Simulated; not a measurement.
**AsF3: geometry at several levels**

The task, for AsF3: geometry at several levels.

Computed with an electronic-structure code (the levels named in each step, unless a step's input says otherwise).

**Measured values to compare with.**

Arsenic trifluoride is a pyramidal molecule of C₃ᵥ symmetry. The values below are for the gas and are taken from reference works.

The As–F bond length is given as 1.706 Å [8], as 1.710 Å from electron diffraction and microwave work [7], and, in an older value, as 1.712 ± 0.005 Å [9]. The F–As–F angle is given as 95.8° [5], 95.9°, again from electron diffraction and microwave work [7], and 96.2° [6]. These values span 0.006 Å and 0.4°. A rotational constant of 0.1961011 cm⁻¹ is listed [10]; its size matches B, for rotation about an axis perpendicular to the threefold axis. Arsenic and fluorine each have a single stable isotope, so it refers to one isotopologue.

The vibrational frequencies are 738.5 cm⁻¹ for the symmetric stretch ν₁ (A₁), 336.8 cm⁻¹ for the symmetric bend ν₂ (A₁), 698.8 cm⁻¹ for the degenerate stretch ν₃ (E) and 262.0 cm⁻¹ for the degenerate bend ν₄ (E) [4]. Anharmonicity places observed stretching fundamentals below the harmonic frequencies, here by roughly 1%, which is far more than the last quoted digit.

The electric dipole moment is 2.59 ± 0.05 D [3]. In the ultraviolet photoelectron spectrum the first band, assigned to ionisation from an a₁ orbital, has a vertical energy of 13.00 eV [11].

The enthalpy of formation of the gas from the elements is −187.80 kcal/mol at 298 K and −186.82 kcal/mol at 0 K [2]. An older compilation gives −218.3 kcal/mol at 25 °C [1]; this is about 30 kcal/mol more negative than the usual value, near −188 kcal/mol, and is doubtful. Zero-point energy is greater in the molecule than in the elements from which it forms, so a static reaction energy should be more negative than the 0 K enthalpy, by roughly 2 kcal/mol.

Sources

[1] a printed reference work, on standard heats of formation of inorganic compounds
[2] a printed reference work, on standard thermochemical data for arsenic and barium compounds
[3] a printed reference work, on gas-phase electric dipole moments of inorganic molecules
[4] a printed reference work, on vibrational frequencies of pyramidal inorganic molecules and ions
[5] a printed reference work, on bond angles and electron pair repulsion in molecules
[6] a printed reference work, on shapes of AB3 molecules and bond angles
[7] a printed reference work, on gas-phase structures of small inorganic molecules
[8] a printed reference work, on bond lengths and angles of gas-phase molecules
[9] a printed reference work, on bonding and structure of organoarsenic and organoantimony compounds
[10] a printed reference work, on rotational constants and geometries of four-atomic molecules
[11] a printed reference work, on ultraviolet photoelectron ionization energies of small molecules

The values used for the comparison:

A printed reference work, data compilation reports, for the gas of AsF3: rotational constant 0.196101 cm⁻¹.

From NIST CCCBDB Release 22 (SRD 101), experimental dipoles, for the gas of AsF3: dipole moment 2.59 D.

The runs below are set against these values where they give the same quantity.

## (1) The structure to begin with

Bond lengths: F1–As2 1.720 Å, As2–F3 1.720 Å, As2–F4 1.720 Å. Angles: F1–As2–F3 92.9°, F1–As2–F4 92.9°, F3–As2–F4 92.9°.

Structure file:

```xyz
4

F    -0.8189   -1.1811   -0.5400
As   -0.0007   -0.0013    0.4071
F     1.4352   -0.1173   -0.5326
F    -0.6131    1.3030   -0.5327
```

## (2) A rough first relaxation, PBE-D4/def2-SVP

This run stands in another session on the same molecule. It ended at:

```xyz
4

F    -0.8579   -1.2374   -0.5272
As   -0.0007   -0.0011    0.3679
F     1.5034   -0.1231   -0.5195
F    -0.6424    1.3648   -0.5194
```

## (3) Relaxation, HF/STO-3G

File input.yaml:

```yaml
crystal:
  periodic: [false, false, false]
  atoms:
    - { symbol: F, position_ang: [-0.85793287, -1.23743967, -0.52722754] }
    - { symbol: As, position_ang: [-0.00069355, -0.00109291, 0.36787524] }
    - { symbol: F, position_ang: [1.50341166, -0.1230597, -0.51945645] }
    - { symbol: F, position_ang: [-0.64235525, 1.36476229, -0.51944124] }
basis:
  gaussian: { orbitals: STO-3G }
hamiltonian:
  xc: hf
relax:
  f_tol: 0.002
  max_steps: 150
```

Launch:

```bash
dft run input.yaml --threads 2 --pin off --max-ram 5120MiB --backend cpu --events-out ev --progress --plain --runs-dir out
```

Log, cut to the lines that bear on the results:

```text
Warning: RAYON_NUM_THREADS=2 ignored (pool sized by the plan → 2); use --threads N
[...]
Functional definition: HF
[...]
420 factors; integrals over basis functions are off by at most 5.8e-6 eV
[...]
mean field -68120.57597496 eV, -2503.3849932948 hartree, gradient 1.4e-5 eV, S^2 0.000000; 0 other end points of the search recorded, 0 dependent functions left out
[...]
reference -68120.57597496 eV, -2503.3849932948 hartree; 30, 30 occupied and 3, 3 virtual orbitals, 420 factors
relax step   1: F+E_penalty+E_count = -68120.57597496 eV  Δ(F+E_penalty+E_count) = +0.000e0 eV  max|allowed force component| = 1.414e0 eV/Å  Δτ_max = 0.0000 Å  (24 SCF iters, accepted)
[...]
relax step   4: F+E_penalty+E_count = -68120.72273000 eV  Δ(F+E_penalty+E_count) = -9.103e-3 eV  max|allowed force component| = 2.824e-2 eV/Å  Δτ_max = 0.0112 Å  (23 SCF iters, accepted)
[...]
relax step   5: F+E_penalty+E_count = -68120.72279061 eV  Δ(F+E_penalty+E_count) = -6.060e-5 eV  max|allowed force component| = 1.447e-3 eV/Å  Δτ_max = 0.0015 Å  (23 SCF iters, accepted)
420 factors; integrals over basis functions are off by at most 6.1e-6 eV
mean field -68120.72279061 eV, -2503.3903886704 hartree, gradient 1.3e-5 eV, S^2 0.000000; 1 other end points of the search recorded, 0 dependent functions left out
[...]
reference -68120.72279061 eV, -2503.3903886704 hartree; 30, 30 occupied and 3, 3 virtual orbitals, 420 factors
Total energy: -68120.72279061 eV, -2503.3903886704 hartree
Atom 0 at    -0.815004    -1.175511    -0.539154 Å, force    -0.000120    -0.000174     0.000482 eV/Å
Atom 1 at    -0.000768    -0.001199     0.404438 Å, force     0.000002     0.000004    -0.001447 eV/Å
Atom 2 at     1.428391    -0.116801    -0.531775 Å, force     0.000208    -0.000019     0.000482 eV/Å
Atom 3 at    -0.610189     1.296682    -0.531759 Å, force    -0.000090     0.000189     0.000483 eV/Å
Dipole moment:    -0.000660    -0.000956     0.337812 e Å
```

Run time: 2.7 s. Hardware: 2 threads of Arm Neoverse N1, shared host; peak memory 0.083 GiB.

Relaxation path:

```csv
step,energy from step 1 (eV),largest force component (eV/Å)
1,0.0000,1.4137
2,-0.1022,1.8036
3,-0.1377,0.6529
4,-0.1468,0.0282
5,-0.1468,0.0014
```

Step 1 is the start.

Before: Bond lengths: F1–As2 1.751 Å, As2–F3 1.751 Å, As2–F4 1.751 Å. Angles: F1–As2–F3 96.5°, F1–As2–F4 96.5°, F3–As2–F4 96.5°.

After: Bond lengths: F1–As2 1.712 Å, As2–F3 1.712 Å, As2–F4 1.712 Å. Angles: F1–As2–F3 92.8°, F1–As2–F4 92.8°, F3–As2–F4 92.8°.

## (4) Relaxation, HF/def2-SVP

Edit input.yaml of step 3 so:

```diff
@@ -8,3 +8,3 @@
 basis:
-  gaussian: { orbitals: STO-3G }
+  gaussian: { orbitals: def2-SVP }
 hamiltonian:
```

Launch:

```bash
dft run input.yaml --threads 2 --pin off --max-ram 5120MiB --backend cpu --events-out ev --progress --plain --runs-dir out
```

Log, cut to the lines that bear on the results:

```text
Warning: RAYON_NUM_THREADS=2 ignored (pool sized by the plan → 2); use --threads N
[...]
[... 1 set-up line as earlier in the session ...]
[...]
739 factors; integrals over basis functions are off by at most 2.6e-4 eV
[...]
mean field -68900.49124424 eV, -2532.0463507954 hartree, gradient 5.5e-6 eV, S^2 0.000000; 0 other end points of the search recorded, 0 dependent functions left out
[...]
reference -68900.49124424 eV, -2532.0463507954 hartree; 30, 30 occupied and 44, 44 virtual orbitals, 739 factors
relax step   1: F+E_penalty+E_count = -68900.49124424 eV  Δ(F+E_penalty+E_count) = +0.000e0 eV  max|allowed force component| = 2.155e0 eV/Å  Δτ_max = 0.0000 Å  (34 SCF iters, accepted)
[...]
relax step   4: F+E_penalty+E_count = -68900.63410485 eV  Δ(F+E_penalty+E_count) = -1.305e-3 eV  max|allowed force component| = 4.372e-3 eV/Å  Δτ_max = 0.0056 Å  (34 SCF iters, accepted)
[...]
relax step   5: F+E_penalty+E_count = -68900.63410758 eV  Δ(F+E_penalty+E_count) = -2.729e-6 eV  max|allowed force component| = 3.755e-4 eV/Å  Δτ_max = 0.0003 Å  (35 SCF iters, accepted)
739 factors; integrals over basis functions are off by at most 3.3e-4 eV
mean field -68900.63410758 eV, -2532.0516009265 hartree, gradient 5.5e-5 eV, S^2 0.000000; 1 other end points of the search recorded, 0 dependent functions left out
[...]
reference -68900.63410758 eV, -2532.0516009265 hartree; 30, 30 occupied and 44, 44 virtual orbitals, 739 factors
Total energy: -68900.63410758 eV, -2532.0516009265 hartree
Atom 0 at    -0.825826    -1.191119    -0.525460 Å, force     0.000215     0.000309     0.000026 eV/Å
Atom 1 at    -0.000688    -0.001083     0.363158 Å, force     0.000000     0.000001    -0.000074 eV/Å
Atom 2 at     1.447244    -0.118405    -0.517982 Å, force    -0.000376     0.000031     0.000024 eV/Å
Atom 3 at    -0.618301     1.313776    -0.517967 Å, force     0.000161    -0.000341     0.000024 eV/Å
Dipole moment:    -0.001192    -0.001726     0.610083 e Å
```

Run time: 6.3 s. Hardware: 2 threads of Arm Neoverse N1, shared host; peak memory 0.14 GiB.

Relaxation path:

```
step  energy from step 1 (eV)  largest force component (eV/Å)
   1                   0.0000                          2.1548
   2                  -0.1183                          1.3492
   3                  -0.1416                          0.3371
   4                  -0.1429                          0.0044
   5                  -0.1429                          0.0004
```

Step 1 is the start.

Before: Bond lengths: F1–As2 1.751 Å, As2–F3 1.751 Å, As2–F4 1.751 Å. Angles: F1–As2–F3 96.5°, F1–As2–F4 96.5°, F3–As2–F4 96.5°.

After: Bond lengths: F1–As2 1.699 Å, As2–F3 1.699 Å, As2–F4 1.699 Å. Angles: F1–As2–F3 95.4°, F1–As2–F4 95.4°, F3–As2–F4 95.4°.

## (5) Relaxation, LDA/def2-SVP

Edit input.yaml of step 4 so:

```diff
@@ -10,3 +10,3 @@
 hamiltonian:
-  xc: hf
+  xc: lda
 relax:
```

Launch:

```bash
dft run input.yaml --threads 2 --pin off --max-ram 5120MiB --backend cpu --events-out ev --progress --plain --runs-dir out
```

Log, cut to the lines that bear on the results:

```text
Warning: RAYON_NUM_THREADS=2 ignored (pool sized by the plan → 2); use --threads N
[...]
Functional definition: SPW92
[...]
807 factors; their error is unknown
[...]
mean field -68838.86342925 eV, -2529.7815703673 hartree, gradient 2.2e-5 eV, S^2 0.000000; 0 other end points of the search recorded, 0 dependent functions left out
[...]
reference -68838.86344789 eV, -2529.7815710524 hartree; 30, 30 occupied and 44, 44 virtual orbitals, 807 factors
relax step   1: F+E_penalty+E_count = -68838.86342925 eV  Δ(F+E_penalty+E_count) = +0.000e0 eV  max|allowed force component| = 1.094e0 eV/Å  Δτ_max = 0.0000 Å  (24 SCF iters, accepted)
[...]
relax step   4: F+E_penalty+E_count = -68838.89634750 eV  Δ(F+E_penalty+E_count) = -3.475e-5 eV  max|allowed force component| = 6.024e-3 eV/Å  Δτ_max = 0.0011 Å  (18 SCF iters, accepted)
[...]
relax step   5: F+E_penalty+E_count = -68838.89634947 eV  Δ(F+E_penalty+E_count) = -1.976e-6 eV  max|allowed force component| = 1.028e-5 eV/Å  Δτ_max = 0.0003 Å  (18 SCF iters, accepted)
807 factors; their error is unknown
mean field -68838.89634947 eV, -2529.7827801633 hartree, gradient 1.5e-5 eV, S^2 0.000000; 1 other end points of the search recorded, 0 dependent functions left out
[...]
reference -68838.89636831 eV, -2529.7827808554 hartree; 30, 30 occupied and 44, 44 virtual orbitals, 807 factors
Total energy: -68838.89636831 eV, -2529.7827808554 hartree
Atom 0 at    -0.841929    -1.214343    -0.525735 Å, force     0.000006     0.000007    -0.000001 eV/Å
Atom 1 at    -0.000690    -0.001086     0.363695 Å, force    -0.000002    -0.000005     0.000010 eV/Å
Atom 2 at     1.475395    -0.120726    -0.518113 Å, force    -0.000000    -0.000003    -0.000004 eV/Å
Atom 3 at    -0.630346     1.339325    -0.518097 Å, force    -0.000003     0.000001    -0.000005 eV/Å
Dipole moment:    -0.000906    -0.001312     0.464493 e Å
```

It took 5 s on 2 threads of Arm Neoverse N1, shared host; peak memory 0.12 GiB.

The steps of the relaxation:

```
step  E - E(step 1) (eV)  largest force component (eV/Å)
   1              0.0000                          1.0938
   2             -0.0258                          0.5528
   3             -0.0329                          0.0252
   4             -0.0329                          0.0060
   5             -0.0329                          0.0000
```

Step 1 is the start.

Before: Bond lengths: F1–As2 1.751 Å, As2–F3 1.751 Å, As2–F4 1.751 Å. Angles: F1–As2–F3 96.5°, F1–As2–F4 96.5°, F3–As2–F4 96.5°.

After: Bond lengths: F1–As2 1.724 Å, As2–F3 1.724 Å, As2–F4 1.724 Å. Angles: F1–As2–F3 96.0°, F1–As2–F4 96.0°, F3–As2–F4 96.0°.

## (6) Relaxation, PBE-D4/def2-SVP

Edit input.yaml of step 5 so:

```diff
@@ -10,3 +10,4 @@
 hamiltonian:
-  xc: lda
+  xc: pbe
+  dispersion: d4
 relax:
```

Launch:

```bash
dft run input.yaml --threads 2 --pin off --max-ram 5120MiB --backend cpu --events-out ev --progress --plain --runs-dir out
```

Log, cut to the lines that bear on the results:

```text
Warning: RAYON_NUM_THREADS=2 ignored (pool sized by the plan → 2); use --threads N
[...]
Functional definition: PBE
[...]
807 factors; their error is unknown
[...]
mean field -68963.24248358 eV, -2534.3524163070 hartree, gradient 3.6e-5 eV, S^2 0.000000; 0 other end points of the search recorded, 0 dependent functions left out
[...]
reference -68963.24250331 eV, -2534.3524170321 hartree; 30, 30 occupied and 44, 44 virtual orbitals, 807 factors
relax step   1: F+E_penalty+E_count = -68963.30575341 eV  Δ(F+E_penalty+E_count) = +0.000e0 eV  max|allowed force component| = 1.685e-2 eV/Å  Δτ_max = 0.0000 Å  (25 SCF iters, accepted)
[...]
relax step   2: F+E_penalty+E_count = -68963.30577788 eV  Δ(F+E_penalty+E_count) = -2.448e-5 eV  max|allowed force component| = 1.559e-2 eV/Å  Δτ_max = 0.0012 Å  (19 SCF iters, accepted)
[...]
relax step   3: F+E_penalty+E_count = -68963.30578188 eV  Δ(F+E_penalty+E_count) = -3.996e-6 eV  max|allowed force component| = 7.446e-4 eV/Å  Δτ_max = 0.0003 Å  (18 SCF iters, accepted)
807 factors; their error is unknown
[...]
mean field -68963.24252536 eV, -2534.3524178423 hartree, gradient 1.1e-5 eV, S^2 0.000000; 1 other end points of the search recorded, 0 dependent functions left out
[...]
reference -68963.24254509 eV, -2534.3524185673 hartree; 30, 30 occupied and 44, 44 virtual orbitals, 807 factors
Total energy: -68963.30580161 eV, -2534.3547432016 hartree
Atom 0 at    -0.858660    -1.238475    -0.526976 Å, force     0.000166     0.000245     0.000253 eV/Å
Atom 1 at    -0.000695    -0.001093     0.367112 Å, force    -0.000010    -0.000002    -0.000745 eV/Å
Atom 2 at     1.504677    -0.123159    -0.519201 Å, force    -0.000280     0.000025     0.000243 eV/Å
Atom 3 at    -0.642892     1.365896    -0.519185 Å, force     0.000125    -0.000268     0.000248 eV/Å
Dipole moment:    -0.000943    -0.001366     0.484344 e Å
```

Run time: 5 s. Hardware: 2 threads of Arm Neoverse N1, shared host; peak memory 0.13 GiB.

Relaxation path:

```
step  E - E(step 1) (eV)  largest force component (eV/Å)
   1              0.0000                          0.0168
   2              0.0000                          0.0156
   3              0.0000                          0.0007
```

Step 1 is the start.

Before: Bond lengths: F1–As2 1.751 Å, As2–F3 1.751 Å, As2–F4 1.751 Å. Angles: F1–As2–F3 96.5°, F1–As2–F4 96.5°, F3–As2–F4 96.5°.

After: Bond lengths: F1–As2 1.751 Å, As2–F3 1.751 Å, As2–F4 1.751 Å. Angles: F1–As2–F3 96.5°, F1–As2–F4 96.5°, F3–As2–F4 96.5°.

## (7) Relaxation, PBE0-D4/def2-TZVPP

This run stands in another session on the same molecule. It ended at:

```xyz
4

F    -0.8370   -1.2073   -0.5253
As   -0.0007   -0.0011    0.3625
F     1.4668   -0.1200   -0.5177
F    -0.6267    1.3316   -0.5177
```

## (8) Relaxation, MP2/def2-TZVPP

File input.yaml:

```yaml
crystal:
  periodic: [false, false, false]
  atoms:
    - { symbol: F, position_ang: [-0.8370381, -1.20728966, -0.52531814] }
    - { symbol: As, position_ang: [-0.00068336, -0.00107624, 0.36252432] }
    - { symbol: F, position_ang: [1.46684963, -0.12003028, -0.51773585] }
    - { symbol: F, position_ang: [-0.62669819, 1.3315662, -0.51772031] }
basis:
  gaussian: { orbitals: def2-TZVPP }
correlation:
  method: mp2
relax:
  f_tol: 0.002
  max_steps: 40
```

Launch:

```bash
dft run input.yaml --threads 2 --pin off --max-ram 5120MiB --backend cpu --events-out ev --progress --plain --runs-dir out
```

Log, cut to the lines that bear on the results:

```text
Warning: RAYON_NUM_THREADS=2 ignored (pool sized by the plan → 2); use --threads N
[...]
[... 1 set-up line as earlier in the session ...]
[...]
1006 factors; integrals over basis functions are off by at most 3.2e-4 eV
[...]
mean field -68919.21878151 eV, -2532.7345750960 hartree, gradient 3.3e-6 eV, S^2 0.000000; 0 other end points of the search recorded, 0 dependent functions left out
12 core orbitals not correlated: weight in the atoms' cores, before any rotation towards them, 1.000 or more for the frozen orbitals, at most 0.000 for the correlated occupied ones
reference -68919.21878151 eV, -2532.7345750960 hartree; 18, 18 occupied and 111, 111 virtual orbitals, 1006 factors
second order -27.46072984 eV of doubles, -0.00000000 eV of singles
[...]
relax step   1: F+E_penalty+E_count = -68946.67951135 eV  Δ(F+E_penalty+E_count) = +0.000e0 eV  max|allowed force component| = 2.259e-1 eV/Å  Δτ_max = 0.0000 Å  (57 SCF iters, accepted)
[...]
mean field -68919.23174278 eV, -2532.7350514141 hartree, gradient 2.7e-6 eV, S^2 0.000000; 1 other end points of the search recorded, 0 dependent functions left out
12 core orbitals not correlated: weight in the atoms' cores, before any rotation towards them, 1.000 or more for the frozen orbitals, at most 0.000 for the correlated occupied ones
reference -68919.23174278 eV, -2532.7350514141 hartree; 18, 18 occupied and 111, 111 virtual orbitals, 1006 factors
second order -27.44852888 eV of doubles, -0.00000000 eV of singles
[...]
Total energy: -68946.68027166 eV, -2533.7437662451 hartree
Atom 0 at    -0.835941    -1.205707    -0.524258 Å, force     0.000002     0.000003    -0.000229 eV/Å
Atom 1 at    -0.000680    -0.001072     0.359369 Å, force    -0.000005    -0.000008     0.000695 eV/Å
Atom 2 at     1.464928    -0.119873    -0.516689 Å, force     0.000007    -0.000001    -0.000233 eV/Å
Atom 3 at    -0.625877     1.329822    -0.516673 Å, force    -0.000004     0.000006    -0.000233 eV/Å
Dipole moment:    -0.000980    -0.001419     0.501718 e Å
Checks for a lower state left out: cluster_reference
```

Wall time 35 s (2 threads of Arm Neoverse N1, shared host); peak memory 0.46 GiB.

Relaxation path:

```
step  energy from step 1 (eV)  largest force component (eV/Å)
   1                   0.0000                          0.2259
   2                  -0.0006                          0.0774
   3                  -0.0008                          0.0007
```

Step 1 is the start.

Before: Bond lengths: F1–As2 1.715 Å, As2–F3 1.715 Å, As2–F4 1.715 Å. Angles: F1–As2–F3 95.9°, F1–As2–F4 95.9°, F3–As2–F4 95.9°.

After: Bond lengths: F1–As2 1.712 Å, As2–F3 1.712 Å, As2–F4 1.712 Å. Angles: F1–As2–F3 96.0°, F1–As2–F4 96.0°, F3–As2–F4 96.0°.

## (9) Geometries side by side

```tsv
level	F1–As2 (Å)	As2–F3 (Å)	As2–F4 (Å)	rotational constants (MHz)	dipole (D)	CPU time
HF/STO-3G	1.7124	1.7124	1.7124	5810.5, 5810.5, 4322.8	1.62	4.8 s
HF/def2-SVP	1.6990	1.6990	1.6990	5925.6, 5925.6, 4210.6	2.93	11 s
LDA/def2-SVP	1.7236	1.7236	1.7236	5763.5, 5763.3, 4051.3	2.23	9 s
PBE-D4/def2-SVP	1.7512	1.7512	1.7512	5587.3, 5587.3, 3895.1	2.33	9.3 s
PBE0-D4/def2-TZVPP	1.7154	1.7154	1.7154	5817.2, 5817.2, 4098.7	2.45	56 s
MP2/def2-TZVPP	1.7116	1.7116	1.7116	5844.2, 5844.2, 4109.5	2.41	67 s
```

Constants are for the commonest isotopes at the equilibrium geometry; times are CPU times of the relaxations.

## (10) Results

| quantity | value |
| --- | --- |
| F1–As2 at MP2/def2-TZVPP | 1.712 Å |
| As2–F3 at MP2/def2-TZVPP | 1.712 Å |
| As2–F4 at MP2/def2-TZVPP | 1.712 Å |

In words: The F–As distance spreads over 0.052 Å, from HF/def2-SVP (shortest) to PBE-D4/def2-SVP. The geometry at MP2/def2-TZVPP gives a rotational constant B of 0.19494 cm⁻¹ for the commonest isotopes; measured is 0.196101 cm⁻¹ (a printed reference work, data compilation), a miss of -0.6 %. Ground-state constants hold zero-point motion. The misses by level: HF/STO-3G -1.2 % (4.8 s); HF/def2-SVP +0.8 % (11 s); LDA/def2-SVP -2.0 % (9 s); PBE-D4/def2-SVP -5.0 % (9.3 s); PBE0-D4/def2-TZVPP -1.1 % (56 s); MP2/def2-TZVPP -0.6 % (67 s). Against the measured dipole moment of AsF3, 2.59 D (NIST CCCBDB Release 22 (SRD 101), experimental dipoles), the calculated 2.41 D is off by -7.0 %. That is MP2/def2-TZVPP.
